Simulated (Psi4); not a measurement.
# BF3 (boron trifluoride): PBE/aug-cc-pVDZ

Aim: the energy change on altering one bond length of BF3 (boron trifluoride) at PBE/aug-cc-pVDZ, from 2 runs. 

The calculation is run with Psi4 1.11.

2 further runs of the same task are left out: 2 set aside as unsound or not needed.

**What is known from experiment.**

Boron trifluoride is a planar molecule of $D_{3h}$ symmetry. A compiled B–F distance, obtained from electron diffraction and infrared data, is $1.313$ Å [8].

Compiled vibrational fundamentals for the isotopologue $^{10}$BF$_3$ are $888\ \mathrm{cm^{-1}}$ for $\nu_1$ ($A_1'$), $718\ \mathrm{cm^{-1}}$ for $\nu_2$ ($A_2''$), $1505\ \mathrm{cm^{-1}}$ for $\nu_3$ ($E'$) and $482\ \mathrm{cm^{-1}}$ for $\nu_4$ ($E'$) [6]. In absolute terms the boron mass matters most for $\nu_3$, which lies some $50\ \mathrm{cm^{-1}}$ lower in the more abundant $^{11}$BF$_3$, whereas $\nu_1$ leaves the boron atom at rest and is almost unaffected. Compared with a static calculation, vibrational averaging lengthens the bond by a few thousandths of an ångström, and anharmonicity places the fundamentals about 1–2 % below the harmonic wavenumbers.

The compiled enthalpy of formation of the gas from the elements is $-271.082\ \mathrm{kcal\,mol^{-1}}$ at 0 K [1] and $-1135.95 \pm 0.8\ \mathrm{kJ\,mol^{-1}}$ at 298.15 K [2]. The standard molar entropy of the gas at 298.15 K is given as $254.12\ \mathrm{J\,mol^{-1}\,K^{-1}}$ [5].

Compiled ionisation energies from ultraviolet photoelectron spectroscopy cover four bands. The first, assigned to $1a_2'$, has an adiabatic energy of $15.57 \pm 0.02$ eV and a vertical energy of $15.95 \pm 0.02$ eV [4]. In the same order, the values are $16.30 \pm 0.01$ and $16.67 \pm 0.01$ eV for $1e''$, $16.92 \pm 0.01$ and $17.14 \pm 0.01$ eV for $3e'$, and $18.98 \pm 0.01$ and $19.13 \pm 0.02$ eV for $1a_2''$ [4]. The assignment of the first three bands is disputed: another study gives them to $3e'$, $1a_2'$ and $1e''$, in that order [4]. The gap between adiabatic and vertical energies narrows from $0.38$ eV in the first band to $0.15$ eV in the last.

Vacuum-ultraviolet absorption was measured with synchrotron radiation on gas enriched in $^{10}$B, at pressures up to 101 kPa; the uncertainty of $\pm 0.25$ nm on each peak reflects the spectrometer resolution [3]. The absorption in this range is very weak. Peaks occur at $137.88$, $139.41$ and $140.76$ nm in one band, and at $154.56$, $157.37$ and $159.95$ nm in a second [3]. A third band has peaks at $193.97$, $195.59$, $197.04$, $198.62$, $200.16$, $201.70$ and $203.37$ nm, tentatively read as a vibrational series of a transition that changes the molecular symmetry [3]. Neighbouring peaks in this band are about $0.05$ eV apart; if the reading is right, they mark vibronic levels, and no single one gives the vertical excitation energy. At shorter wavelengths, earlier work quoted in the same paper found its longest-wavelength distinctive feature at 95 nm, with a peak cross section of 45 Mb [3].

The compiled average dipole polarizability of the ground state is $3.31 \times 10^{-24}\ \mathrm{cm^3}$ [7]. This is well above the usual electronic polarizability, about $2.4 \times 10^{-24}\ \mathrm{cm^3}$, and is unsuited to comparison with a purely electronic result.

Compiled nuclear magnetic resonance data give a $^{19}$F shift of $-131$ ppm relative to CFCl$_3$, a $^{11}$B shift of $10$ ppm relative to Et$_2$O·BF$_3$, and a one-bond $^{11}$B–$^{19}$F coupling of $15$ Hz [9].

Sources

[1] a printed reference work, on thermochemical data of barium, beryllium, bismuth, boron compounds
[2] a printed reference work, on standard thermochemical values of elements and compounds
[3] "High-resolution, vacuum-ultraviolet absorption spectrum of boron trifluoride" (2014, arXiv:1410.4737)
[4] a printed reference work, on ultraviolet photoelectron ionization energies of small molecules
[5] a printed reference work, on thermodynamic functions of common elements and compounds
[6] a printed reference work, on vibrational frequencies of planar XY3 molecules and ions
[7] a printed reference work, on average electric dipole polarizabilities of molecules
[8] a printed reference work, on gas-phase structures of small inorganic molecules
[9] a printed reference work, on NMR chemical shifts and coupling constants of heteronuclei

This is context; the session makes no direct comparison.

**1. Starting point**

BF3 has 4 atoms, charge 0, and is taken as a singlet. SMILES: `FB(F)F`. Geometry: relaxed at GFN2-xTB.

Bond lengths: B1–F2 1.301 Å, B1–F3 1.301 Å, B1–F4 1.301 Å. Angles: F2–B1–F3 120.0°, F2–B1–F4 120.0°, F3–B1–F4 120.0°.

**2. Energy and forces at PBE/aug-cc-pVDZ**

Input file bf3.inp:

```
memory 1600 MB

molecule system {
  0 1
  B      0.000110     0.000040    -0.000210
  F      1.300290    -0.027650     0.013460
  F     -0.626240     1.139760    -0.017260
  F     -0.674160    -1.112140     0.004010
  symmetry c1
}

set basis aug-cc-pVDZ
set reference rks
set puream true
set e_convergence 1e-09
set d_convergence 1e-08
set scf_type pk
set dft_radial_points 99
set dft_spherical_points 590

E = gradient('pbe')
```

On the command line:

```sh
psi4 bf3.inp bf3.out -n 1
```

bf3.out:

```text
[...]
  Running in c1 symmetry.
[...]
  Nuclear repulsion =  112.011173961466355
[...]
  Multiplicity = 1
[...]
  Nalpha       = 16
  Nbeta        = 16
[...]
    Number of basis functions: 92
[...]
   @RKS iter   1:  -324.14635783718143   -2.96756e-01   6.72707e-03 ADIIS/DIIS
[...]
   @RKS iter   9:  -324.26733103941825   -2.78533e-12   4.28953e-10 DIIS
[...]
    Orbital Energies [Eh]
    ---------------------
    Doubly Occupied:
       1A    -24.322802     2A    -24.322735     3A    -24.322707
       4A     -6.675633     5A     -1.185857     6A     -1.146991
       7A     -1.146929     8A     -0.553255     9A     -0.519373
      10A     -0.519343    11A     -0.482263    12A     -0.412116
      13A     -0.412104    14A     -0.405577    15A     -0.405536
      16A     -0.369475
[...]
  @RKS Final Energy:  -324.26733103941825
   => Energetics <=
    Nuclear Repulsion Energy =            112.0111739614663549
    One-Electron Energy =                -673.0464319755316183
    Two-Electron Energy =                 271.9673281041837072
    DFT Exchange-Correlation Energy =     -35.1994011295367315
    Empirical Dispersion Energy =           0.0000000000000000
    VV10 Nonlocal Energy =                  0.0000000000000000
    Total Energy =                       -324.2673310394182522
[...]
 Multipole Moments:
 ------------------------------------------------------------------------------------
     Multipole            Electronic (a.u.)      Nuclear  (a.u.)        Total (a.u.)
 ------------------------------------------------------------------------------------
 L = 1.  Multiply by 2.5417464519 to convert [e a0] to [Debye]
 Dipole X            :          0.0004247           -0.0000500            0.0003747
 Dipole Y            :          0.0001353           -0.0000171            0.0001182
 Dipole Z            :         -0.0005301            0.0000955           -0.0004346
 Magnitude           :                                                    0.0005858
[...]
  -Total Gradient:
     Atom            X                  Y                   Z
    ------   -----------------  -----------------  -----------------
       1        0.000081160333     0.000019019687    -0.000070813174
       2       -0.038327132470     0.000807085094    -0.000370793719
       3        0.018406583271    -0.033615735999     0.000534173124
       4        0.019845099336     0.032784664966    -0.000092731832
[...]
```

It took 11 s on 1 thread of AMD EPYC 9R45 (Zen 5), shared host; peak memory 0.95 GiB.

**3. The distorted shape at the same level**

Input file bf3.py:

```python
import psi4

psi4.set_memory(1600000000)
psi4.set_num_threads(1)
psi4.set_output_file('bf3.out', False)

mol = psi4.geometry("""
0 1
B      0.094066    -0.170924     0.002348
F      1.394246    -0.198614     0.016018
F     -0.626240     1.139760    -0.017260
F     -0.580204    -1.283104     0.006568
units angstrom
symmetry c1
no_reorient
no_com
""")

psi4.set_options({
    'puream': True,
    'e_convergence': 1e-09,
    'd_convergence': 1e-08,
    'scf_type': 'pk',
    'dft_radial_points': 99,
    'dft_spherical_points': 590,
})

e, wfn = psi4.gradient("pbe/aug-cc-pVDZ", return_wfn=True)
psi4.oeprop(wfn, "DIPOLE", "MULLIKEN_CHARGES", "WIBERG_LOWDIN_INDICES", title="PBE")
print('gradient / Eh bohr^-1')
print(e.np.round(6))
print(f'energy = {wfn.energy():.10f} Eh')
```

On the command line:

```sh
python bf3.py
```

bf3.out:

```text
[...]
  Running in c1 symmetry.
[...]
  Nuclear repulsion =  106.939110248323686
[...]
  Multiplicity = 1
[...]
  Nalpha       = 16
  Nbeta        = 16
[...]
    Number of basis functions: 92
[...]
   @RKS iter   1:  -324.14512372308042   -4.26770e-01   6.44581e-03 DIIS/ADIIS
[...]
   @RKS iter  10:  -324.25624216518014   -3.25144e-11   9.83513e-09 DIIS
[...]
    Orbital Energies [Eh]
    ---------------------
    Doubly Occupied:
       1A    -24.342304     2A    -24.342240     3A    -24.300980
       4A     -6.705170     5A     -1.191679     6A     -1.163381
       7A     -1.090547     8A     -0.562247     9A     -0.524995
      10A     -0.497842    11A     -0.481106    12A     -0.421227
      13A     -0.413615    14A     -0.407565    15A     -0.374371
      16A     -0.358793
[...]
  @RKS Final Energy:  -324.25624216518014
   => Energetics <=
    Nuclear Repulsion Energy =            106.9391102483236864
    One-Electron Energy =                -662.9934182231379509
    Two-Electron Energy =                 266.9010834059425861
    DFT Exchange-Correlation Energy =     -35.1030175963084403
    Empirical Dispersion Energy =           0.0000000000000000
    VV10 Nonlocal Energy =                  0.0000000000000000
    Total Energy =                       -324.2562421651801401
[...]
  -Total Gradient:
     Atom            X                  Y                   Z
    ------   -----------------  -----------------  -----------------
       1        0.042737713048    -0.077601352366     0.001096584760
       2       -0.025819373563    -0.007022066902    -0.000170117295
       3       -0.036655470118     0.066636129765    -0.000975005396
       4        0.019727384713     0.018004958813     0.000047793806
[...]
 Multipole Moments:
 ------------------------------------------------------------------------------------
     Multipole            Electronic (a.u.)      Nuclear  (a.u.)        Total (a.u.)
 ------------------------------------------------------------------------------------
 L = 1.  Multiply by 2.5417464519 to convert [e a0] to [Debye]
 Dipole X            :         -3.9186318            4.0828440            0.1642122
 Dipole Y            :          7.1327668           -7.4308604           -0.2980936
 Dipole Z            :         -0.1086979            0.1127675            0.0040697
 Magnitude           :                                                    0.3403557
[...]
  Mulliken Charges: (a.u.)
   Center  Symbol    Alpha    Beta     Spin     Total
       1     B     2.01749  2.01749  0.00000  0.96501
       2     F     4.63860  4.63860  0.00000 -0.27719
       3     F     4.70529  4.70529  0.00000 -0.41058
       4     F     4.63862  4.63862  0.00000 -0.27724
   Total alpha = 16.00000, Total beta = 16.00000, Total charge =  0.00000
  Wiberg Bond Indices using Orthogonal Lowdin Orbitals:
[...]
```

The script printed:

```text
gradient / Eh bohr^-1
[[ 4.2738e-02 -7.7601e-02  1.0970e-03]
 [-2.5819e-02 -7.0220e-03 -1.7000e-04]
 [-3.6655e-02  6.6636e-02 -9.7500e-04]
 [ 1.9727e-02  1.8005e-02  4.8000e-05]]
energy = -324.2562421652 Eh
```

Wall time 11 s (1 thread of AMD EPYC 9R45 (Zen 5), shared host); peak memory 0.91 GiB.

**4. Summary of results**

At PBE/aug-cc-pVDZ:

| quantity | value |
| --- | --- |
| first shape: total energy | -324.26733 Eh |
| first shape: dipole moment | 0.00 D |
| first shape: HOMO energy | -10.05 eV |
| first shape: LUMO energy | -0.77 eV |
| first shape: HOMO–LUMO gap | 9.28 eV |
| first shape: largest force on an atom | 1.971 eV/Å |
| distorted shape: total energy | -324.25624 Eh |
| distorted shape: dipole moment | 0.87 D |
| distorted shape: HOMO energy | -9.76 eV |
| distorted shape: LUMO energy | -1.16 eV |
| distorted shape: HOMO–LUMO gap | 8.60 eV |
| distorted shape: largest force on an atom | 4.556 eV/Å |
| energy change with the B1–F3 bond stretched from 1.301 to 1.496 Å | 0.302 eV |

What this shows: With the B1–F3 bond stretched from 1.301 to 1.496 Å the energy rises by 0.30 eV (7.0 kcal/mol). The first shape isn't relaxed at this level, so the change isn't measured from a minimum. The largest force (first shape) is 1.97 eV/Å: the shape isn't a stationary point for this species at this level.
